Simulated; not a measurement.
# LiH: a relaxation, part 2 of 2

Aim: relax the cell and atoms of LiH.

DFT PBEsol, scalar-relativistic, plane waves, PAW. The steps go on from the part before.

## (4) The same system, input altered

Input file input.yaml:

```yaml
crystal:
  lattice:
    - [0.0, 1.9895719486, 1.9895719486]
    - [1.9895719486, 0.0, 1.9895719486]
    - [1.9895719486, 1.9895719486, 0.0]
  atoms:
    - { symbol: Li, position: [0.0, 0.0, 0.0] }
    - { symbol: H, position: [0.5, 0.5, 0.5] }
basis:
  ecutwfc: 420
kpoints:
  mp_grid: { grid: [1, 1, 1] }
hamiltonian:
  xc: pbesol
scf:
  occupations: { method: gaussian, width: 0.02 }
  max_iter: 75
output:
  forces: true
  eigenvalues: true
  stress: true
```

Started as:

```bash
$ dft run input.yaml --threads 2 --pin off --max-ram 5120MiB --backend cpu --events-out ev --progress --plain --runs-dir out
```

What it wrote:

```text
Warning: RAYON_NUM_THREADS=2 ignored (pool sized by the plan → 2); use --threads N
Engine: dft, x86_64-unknown-linux-gnu
Pseudopotentials: kind: paw
Pseudopotential: Li, paw, valence charge 3, recommended cutoff 420 eV (normal), Li.paw
Pseudopotential: H, paw, valence charge 1, recommended cutoff 420 eV (normal), H.paw
Functional definition: PBEsol
  exchange = pbesol_x
  correlation = pbesol_c
Crystal: 2 atoms, lattice volume = 15.751 Å³
Basis set: ecut = 420 eV, 331 PW (Γ), exchange–correlation on 40×40×40 points (8 copies of the dense FFT grid, shifted against one another)
Bands: 6, of which v1, the nominal top of the filled ones, is band 2 counted from 1 (1 counted from 0)
Symmetry: 48 space group operations
Space group: Fm-3m (ITA 225), of the structure as read, at distance tolerance 2.5e-5 Å
k-points: 1
Non-local potential: Li, projectors of the file, l = 0: 3, l = 1: 2, l = 2: 1
Non-local potential: H, projectors of the file, l = 0: 2, l = 1: 1
PAW form: soft (Blöchl's): semilocal exchange-correlation on the pseudo side does not see the compensation charge
PAW one-centre angular grid: Li, 110 points (default); XC on 64 Gauss nodes
PAW one-centre angular grid: H, 110 points (default); XC on 64 Gauss nodes
Initial density: superposition of atomic densities (neutral atoms: chi_scale 0, normalization atom), corrected by the library's trained network
Initial wavefunctions: pseudopotential atomic-orbital guess
Functional: x = pbesol(κ = 0.804, μ = 0.12345679012345678), c = pbesol(β = 0.046)
SCF iter   1: F=—  HF=-225.972819 eV  |F-HF|=—  |Δ(HF+E_count)|=         —  Δρ=5.67e-2  dr2=4.11e-1  ethr=1.77e-3  ⟨swp⟩=4.0  Hψ=46  notcnv=0
preconditioner: auto → none  [insulator: Δε(μ)=22.061 eV  Ē_g=23.201 eV  σ=0.020 eV  W_gap=1.00  n_scr=0 (ndim 8)  ℏωp=13.2 eV  f_vac=0.000  D(μ)=0.00/eV (n_scr^D=0)  ε∞_Penn≈1.3]
SCF iter   2: F=—  HF=-225.850192 eV  |F-HF|=—  |Δ(HF+E_count)|=   1.23e-1  Δρ=2.10e-2  dr2=5.75e-2  ethr=1.77e-3  ⟨swp⟩=2.0  Hψ=18  notcnv=0
SCF iter   3: F=—  HF=-225.832019 eV  |F-HF|=—  |Δ(HF+E_count)|=   1.82e-2  Δρ=7.44e-4  dr2=5.11e-5  ethr=1.44e-3  ⟨swp⟩=2.0  Hψ=10  notcnv=0
SCF iter   4: F=—  HF=-225.832075 eV  |F-HF|=—  |Δ(HF+E_count)|=   5.55e-5  Δρ=8.14e-5  dr2=8.72e-7  ethr=1.28e-6  ⟨swp⟩=2.0  Hψ=8  notcnv=0
iter 5 did not close the SCF: its close was put off for the readings that it lacked (scf_convergence_deferred on its scf_iter line)
SCF iter   5: F=-225.832075 eV  HF=-225.832075 eV  |F-HF|=2.43e-9  |Δ(HF+E_count)|=   1.35e-7  Δρ=4.04e-6  dr2=1.10e-9  ethr=2.18e-8  ⟨swp⟩=2.0  Hψ=7  notcnv=0
SCF iter   6: F=-225.832075 eV  HF=-225.832075 eV  |F-HF|=1.31e-11  |Δ(HF+E_count)|=   2.27e-9  Δρ=6.63e-7  dr2=2.38e-11  ethr=2.75e-11  ⟨swp⟩=2.0  Hψ=18  notcnv=0
SCF 1 converged in 6 iterations: F = -225.832075 eV  dr2 = 2.38e-11
SCF converged after 6 iterations
Free energy (F): -225.832075 eV
Harris-Foulkes:  -225.832075 eV  (|F-HF|=1.31e-11)
Internal energy: -225.832075 eV  (E = F + TS)
E sigma→0 (E₀):  -225.832075 eV
Fermi energy:    5.655063 eV
--- Per-component energies (eV) ---
  E_band       = -94.032367
  E_kinetic    = 26.228511
  E_local      = -120.988323  (includes V_loc(G=0)·N_el)
  E_nonlocal   = -31.631447
  E_hartree    = 34.078647
  E_xc         = -18.878470
  E_vxc        = -24.554593  (∫ρ·V_xc dr)
  E_paw        = -19.851618  (= ΣΔE_a)
  E_vpaw       = -11.242961  (= ΣTr[D̂ρ^β])
  E_aug_tail   = -0.000833  (compensation charges beyond the density's cutoff)
  E_ewald      = -94.788541
  E_smearing   = -0.000000  (= −TS)
  E_closure    = 0.000000  (closes the sum)
  Σ components = -225.832075   (vs F -225.832075, Δ=0.00e0)
--- Forces (eV/Å), atoms counted from 1 ---
  atom   1  Li     0.00000000     0.00000000    -0.00000000
  atom   2  H      0.00000000    -0.00000000     0.00000000
  max |Σ_I F_I| component: 1.10e-30 eV/Å
--- Stress (GPa, compression-positive) ---
      -34.607368      -0.000000      -0.000000
        0.000000     -34.607368      -0.000000
       -0.000000      -0.000000     -34.607368
  P = ⅓ Tr σ = -34.6074 GPa (-346.074 kbar)
--- Band table (eV) ---
  k-point 0: bands = ["-41.8379", "-5.1783", "16.4884", "18.8852", "18.8852", "18.8852"]
```

Wall time 0.2 s (2 threads of Intel Xeon at 2.60GHz (Ice Lake), shared host); peak memory 0.29 GiB.

## (5) Can this result be trusted?

The run converged and reported no error. It gives a pressure of -35 GPa, far from the sound run.

Look at the input: kpoints.mp_grid.grid is [1, 1, 1]. The zone is sampled at a single point, which suits only large cells or molecules.

To undo it: set kpoints.mp_grid.grid to [10, 10, 10].

```tsv
run	ending	energy change	pressure (GPa)	gap (eV)	force (eV/Å)	cycles	time
step 3	converged	0	0.0	2.73	0.00	-	1.1 s
altered	converged	-3.16 eV/atom	-34.6	21.67	0.00	6	0.2 s
```

Changing the k-point mesh moves the energy by -3.16 eV/atom, and the pressure goes from 0.0 to -34.6 GPa and the gap on the mesh goes from 2.73 to 21.67 eV. The energy is not variational in the mesh, so the sign tells nothing. A gap read on a mesh depends on which points the mesh holds, and a coarse mesh shifts the density too.

## (6) Summary of results

What follows sums up all 2 parts. Changes of volume or cell count from the first structure of part 1.

| quantity | value |
| --- | --- |
| relaxed cell (conventional) | a = 3.979 Å, b = 3.979 Å, c = 3.979 Å, α = 90.00°, β = 90.00°, γ = 90.00° |
| space group (0.01 Å) | Fm-3m (No. 225) |
| volume | 7.88 Å³/atom |
| formation energy (elements from runs with the same settings, not shown) | -0.45 eV/atom |
| gap on the mesh | 2.73 eV |
| step 4, run with mp_grid.grid [1, 1, 1] (against step 3) | converged, 6 SCF cycles; not a sound result |

Relaxation lowered the volume by 6.2 %. That is more than thermal expansion of the reported cell explains. A measured lattice constant a of LiH is 4.083 Å (a printed reference work, textbook); the calculated 3.979 Å misses it by -2.5 %. That is the cell relaxed with PBEsol, without thermal expansion or zero-point motion.

The gaps are Kohn-Sham values of a semilocal functional, not quasiparticle or optical gaps. Such gaps usually fall short of the measured ones.
